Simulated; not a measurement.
# GaAs: C on an As site, part 3 of 3

What does a C on an As site cost in GaAs, and how do its neighbours move? It is set in a cell of 32 host atoms, in the charges 0, -1.

DFT PBEsol, scalar-relativistic, plane waves, PAW. The steps go on from the part before.

## 12. Charge state -1

The start is the relaxed geometry of the nearest charge, nudged a little.

File input.yaml:

```yaml
crystal:
  lattice:
    - [5.6579528202, 5.6579528202, -5.6579528202]
    - [-5.6579528202, -5.6579528202, -5.6579528202]
    - [-5.6579528202, 5.6579528202, 5.6579528202]
  atoms:
    - { symbol: Ga, position: [0.2506635511, -0.0013216092, 0.7883895695] }
    - { symbol: Ga, position: [0.506020568, 0.7541822747, 0.7537837835] }
    - { symbol: Ga, position: [0.7481578572, 0.4984556485, 0.7445363945] }
    - { symbol: Ga, position: [0.7524691815, 0.0006423261, 0.2467343295] }
    - { symbol: Ga, position: [0.0415262154, 1.0008653536, 0.0015621962] }
    - { symbol: Ga, position: [0.2497094998, 0.7946034641, 0.0005867453] }
    - { symbol: Ga, position: [0.496743512, 0.5027925156, 0.0002539891] }
    - { symbol: Ga, position: [0.7523993069, 0.2471026015, 0.000255521] }
    - { symbol: Ga, position: [0.0038345506, 0.2563704946, 0.7537979318] }
    - { symbol: Ga, position: [0.4967383281, 0.0006754801, 0.5024034641] }
    - { symbol: Ga, position: [0.7482122963, 0.7449813107, 0.4981344016] }
    - { symbol: Ga, position: [0.0038457541, 0.7542355642, 0.2559890871] }
    - { symbol: Ga, position: [0.2503007854, 0.5028210889, 0.2467119307] }
    - { symbol: Ga, position: [0.4594453483, 0.2140953089, 0.2130894798] }
    - { symbol: Ga, position: [-0.0054231204, 0.4984885262, 0.4981057377] }
    - { symbol: Ga, position: [0.2502965436, 0.2470526654, 0.5023446906] }
    - { symbol: C, position: [0.2533236054, 0.0017262573, 6.00995e-05] }
    - { symbol: As, position: [0.4933944038, 0.7546269844, 0.0002426946] }
    - { symbol: As, position: [0.7503034004, 0.5006455575, 0.0002556436] }
    - { symbol: As, position: [0.7502727776, 0.0006145001, 0.5002558222] }
    - { symbol: As, position: [0.0042769961, 0.0006450174, 0.2432864665] }
    - { symbol: As, position: [0.2502940605, 0.7546401952, 0.2433333288] }
    - { symbol: As, position: [0.4963352902, 0.4898076561, 0.246272664] }
    - { symbol: As, position: [0.7393959428, 0.2466311076, 0.2462641595] }
    - { symbol: As, position: [0.0042585682, 0.2437489701, 0.0002421865] }
    - { symbol: As, position: [0.4934064189, 0.0006347902, 0.7542267513] }
    - { symbol: As, position: [0.7612035216, 0.7575187511, 0.7571441899] }
    - { symbol: As, position: [0.0072447403, 0.7575559219, 0.5111699762] }
    - { symbol: As, position: [0.2502794308, 0.5006120786, 0.5002475598] }
    - { symbol: As, position: [0.4963245553, 0.2466535306, 0.4893298314] }
    - { symbol: As, position: [0.0072819606, 0.5116029855, 0.7572044194] }
    - { symbol: As, position: [0.2502879729, 0.2437324347, 0.7542099348] }
  host:
    lattice:
      - [0.0, 2.8289764101, 2.8289764101]
      - [2.8289764101, 0.0, 2.8289764101]
      - [2.8289764101, 2.8289764101, 0.0]
    atoms:
      - { symbol: Ga, position: [0.0, 0.0, 0.0] }
      - { symbol: As, position: [0.75, 0.75, 0.75] }
total_charge: -1
basis:
  ecutwfc: 420
  xc_grid: 2
kpoints:
  mp_grid: { grid: [3, 3, 3], shift: [0.0, 0.0, 0.0] }
hamiltonian:
  xc: pbesol
scf:
  occupations: { method: gaussian, width: 0.02 }
output:
  forces: true
  stress: false
  eigenvalues: true
  charged_corrections:
    defect_position: [0.25, 0.0, 0.0]
    epsilon: [[16.1952, 0.0, 0.0], [0.0, 16.1952, 0.0], [0.0, 0.0, 16.1952]]
  write_density: true
  write_potential: true
  elf: true
  volumetric_format: npy
relax:
  adjacent_minimum: "off"
  f_tol: 0.025
  max_steps: 45
```

The run is started by

```console
> dft run input.yaml --threads 4 --pin off --max-ram 8192MiB --backend cpu --events-out ev --progress --plain --runs-dir out
```

Output, cut to the lines that bear on the results:

```text
Warning: RAYON_NUM_THREADS=4 ignored (pool sized by the plan → 4); use --threads N
[...]
Pseudopotentials: kind: paw
Pseudopotential: Ga, paw, valence charge 13, recommended cutoff 420 eV (normal), Ga.paw
Pseudopotential: C, paw, valence charge 4, recommended cutoff 420 eV (normal), C.paw
Pseudopotential: As, paw, valence charge 15, recommended cutoff 420 eV (normal), As.paw
Functional definition: PBEsol
[...]
Crystal: 32 atoms, lattice volume = 724.499 Å³
[...]
  F (periodic)     = -132333.163142  (uncorrected; the corrections below are reported, never added to it)
[...]
  F Makov-Payne    = -132333.020168  (F + E_corr1; no measured alignment; for a localised charge, not one spread in a band: unchecked)
  no potential alignment in this run, which stands beside a crystal: run the host's input off dft write-host-input, and read the two finished runs by dft place-levels (neither reads a slab, a wire or a sheet, whose cell leaves a vacuum)
--- Band table (eV; the first three rows and the last of 14) ---
```

## 13. The output, continued: C on a As site (c), charge -1, atoms relaxed at the host's cell

The log, continued, cut to the lines that bear on the results:

```text
[...]
--- Relaxed structure (4 steps of the walk, 4 accepted, 0 SCFs on fresh bases) ---
  F+E_penalty+E_count = -132333.16314158 eV   max|allowed force component| = 2.279e-3 eV/Å
  atoms:
    - { symbol: Ga, position: [0.25038962140521426, 0.0008419891261364221, 0.7914726673031841] }
    - { symbol: Ga, position: [0.5057566646110592, 0.7546274203981214, 0.7541079882160793] }
[...]
    - { symbol: Ga, position: [-0.004909363772160117, 0.49924290165946117, 0.49873575820219296] }
    - { symbol: Ga, position: [0.2504056108436281, 0.24712912921117985, 0.5019135132539585] }
    - { symbol: C, position: [0.2504101826049973, 0.0008971761153260122, 0.0003290412988126712] }
    - { symbol: As, position: [0.4935662927461917, 0.754761658889369, 0.0003149605981497272] }
    - { symbol: As, position: [0.7504087327508147, 0.5008530476929365, 0.00031812347976509225] }
```

## 14. The output, continued: C on a As site (c), charge -1, atoms relaxed at the host's cell

The log, continued, cut to the lines that bear on the results:

```text
    - { symbol: As, position: [0.7504355376876607, 0.0008771024649095599, 0.5003320351686542] }
    - { symbol: As, position: [0.004346433775525738, 0.0008658573179084056, 0.24352164576901453] }
    - { symbol: As, position: [0.2503803818709106, 0.7548045397178783, 0.24350977973895968] }
    - { symbol: As, position: [0.4964535993495861, 0.49012490695398064, 0.24636583452962918] }
[...]
    - { symbol: As, position: [0.007180589103262663, 0.7576193621351723, 0.5110792412314915] }
    - { symbol: As, position: [0.2504356532002772, 0.5008874239123757, 0.5003234757686579] }
    - { symbol: As, position: [0.4964395079915366, 0.24687803505347405, 0.48956743034475764] }
    - { symbol: As, position: [0.0072432954170595365, 0.5116282699411729, 0.7571447927649703] }
    - { symbol: As, position: [0.2503923851129776, 0.24404410450959013, 0.7542635740064463] }
```

Run time: 3.5 min. Hardware: 4 threads of Intel Xeon 6975P-C (Granite Rapids), shared host; peak memory 4.7 GiB.

Step by step:

| step | energy from step 1 (eV/cell) | largest force component (eV/Å) |
| --- | --- | --- |
| 1 | 0.0000 | 0.3886 |
| 2 | -0.0193 | 0.1562 |
| 3 | -0.0230 | 0.0023 |
| 4 | -0.0230 | 0.0023 |

Step 1 is the start. Step 4 solves the same geometry again.

The atom that moved most is Ga14, by 0.05 Å.

The maps below use the cell's axes, with the origin moved to put the defect at the centre.

Density in a lattice plane of the grid's cell (edges 9.80 and 9.80 Å, at 0.491 of the third edge), which holds Ga and C and As.

Values in e/Å³, 12 rows by 12 columns:
```
 1.46  0.24  0.04  0.04  0.08  0.05  0.02  0.09  0.56  0.73  0.24  0.74
 0.56  0.29  0.17  0.48  0.42  0.10  0.03  0.07  0.10  0.04  0.06  0.22
39.85  0.68  0.86 25.19  1.12  0.08  0.02  0.03  0.03  0.01  0.05  0.54
 1.29  0.26  0.79  2.61  0.32  0.06  0.04  0.07  0.05  0.03  0.09  0.55
 0.07  0.06  0.18  0.42  0.53  0.21  0.44  0.36  0.08  0.03  0.07  0.10
 0.03  0.03  0.17 10.83  7.92  0.83  1.64  0.53  0.05  0.03  0.04  0.03
 0.02  0.05  0.22  1.28  0.40  0.56  0.94  0.24  0.05  0.07  0.09  0.05
 0.03  0.05  0.09  0.07  0.07  0.32  5.18  0.59  0.28  0.83  0.43  0.08
 0.03  0.03  0.03  0.03  0.06  1.02 16.57  0.46  1.73 27.77  0.62  0.05
 0.06  0.08  0.04  0.02  0.08  0.23  0.19  0.18  0.81  1.17  0.20  0.04
 0.61  0.44  0.09  0.03  0.05  0.06  0.02  0.06  0.24  0.60  0.29  0.20
31.46  0.81  0.07  0.03  0.03  0.03  0.02  0.05  0.83 42.69  0.65  1.05
```
Columns run along the first of these edges and rows up along the second, over one cell in 12 and 12 even steps from the bottom left corner. Atoms in the plane (fractional): Ga at (0.50, 0.28), Ga at (1.00, 0.74), Ga at (0.29, 0.49), Ga at (0.74, 0.99), C at (0.50, 0.49), As at (1.00, 0.99), As at (0.25, 0.73), As at (0.74, 0.24).

ELF in the same plane.

Ten even steps from '0' (0.01) to '9' (0.81):
```
377410000000002320025973
997201234310002333336788
643345677630001232213578
113587667630000010001333
203884237620000000001230
024983267510000000001220
336888898410122210002333
223578853334677410001232
000133211379899510000110
000122020496068400000000
000232002697797200000000
000232233689964212344310
000122222343223467777620
000000001220003787467620
000000001220014972247510
000000002322237873477300
344310001333225788985211
777630000111002687533356
567730000000001332113687
337620000000001220203983
```
Columns run along the first of these edges and rows up along the second, over one cell in 24 and 20 even steps from the bottom left corner. Atoms in the plane (fractional): Ga at (0.50, 0.28), Ga at (1.00, 0.74), Ga at (0.29, 0.49), Ga at (0.74, 0.99), C at (0.50, 0.49), As at (1.00, 0.99), As at (0.25, 0.73), As at (0.74, 0.24).

Both are smooth fields of the valence electrons: close to the nuclei they are not physical.

The highest ELF values outside the cores: 0.86 on the C–Ga line, 0.8 Å from C; 0.79 on the As–Ga line, 1.1 Å from As.

## 15. Putting the energies together

| charge | E(defect cell) - E(host) (eV) | image and alignment correction (eV) | over the neutral state, Fermi level at the valence top (eV) | formation energy (eV) | moment over the host's (μB) | largest move (Å) | neighbours |
| --- | --- | --- | --- | --- | --- | --- | --- |
| 0 | 4568.902 | 0.000 | 0.000 | 2.57 | 0.00 | 0.41 | 4 Ga at 2.04 Å |
| -1 | 4576.575 | 0.395 | 0.050 | 2.62 | 0.00 | 0.40 | 4 Ga at 2.05 Å |

Atoms are taken from and returned to the elements' standard states: As -4813.021 eV, C -246.691 eV an atom at this level. Charged cells are corrected for image charges with the static dielectric tensor and aligned with the host's potential at far atoms (dft place-levels); the valence top of the host lies at 8.019 eV on the runs' scale, and no band-filling term is added.

| Fermi level (eV) | charge 0 | charge -1 |
| --- | --- | --- |
| 0.00 | 2.57 | 2.62 |
| 0.11 | 2.57 | 2.52 |
| 0.21 | 2.57 | 2.41 |
| 0.32 | 2.57 | 2.30 |
| 0.43 | 2.57 | 2.20 |

## 16. Summary of results

This closing draws on all 3 parts. Changes of volume or cell count from the first structure of part 1.

| quantity | value |
| --- | --- |
| relaxed cell (conventional) | a = 5.658 Å, b = 5.658 Å, c = 5.658 Å, α = 90.00°, β = 90.00°, γ = 90.00° |
| space group (0.01 Å) | F-43m (No. 216) |
| volume | 22.64 Å³/atom |
| formation energy (elements from runs with the same settings, not shown) | -0.32 eV/atom |
| host gap | 0.43 eV |
| formation energy, neutral | 2.57 eV |
| moment, neutral | 0.00 μB |
| nearest atoms after relaxation, one image of each, neutral | 4 Ga at 2.04 Å |
| level (0/-1) above the valence top | 0.05 eV |

In words: Relaxation lowered the volume by 4.7 %. A measured lattice constant a of GaAs is 5.65325 Å (298 K; a printed reference work, textbook); the calculated 5.658 Å misses it by +0.1 %. That is the cell relaxed with PBEsol, without thermal expansion or zero-point motion. Forming the neutral defect takes 2.57 eV with the elements as reservoirs. The neutral defect adds no moment in this cell, where a carrier can spread over band states. Among the charges computed the stable one is 0 at the valence top, changing to -1 at 0.05 eV, in a gap of 0.43 eV. The alignment term, up to 0.25 eV here, is marked as doubtful by the program in a cell of this size. Levels are placed in the host's Kohn-Sham gap, which is usually too small at this level and squeezes them. With 32 host sites the defect feels its images, so energies are good to tenths of an eV at best. Other minima may exist. Where the defect's electrons or holes spill into a band, band filling in so small a cell adds more. Some runs ended without the moments they were started with.
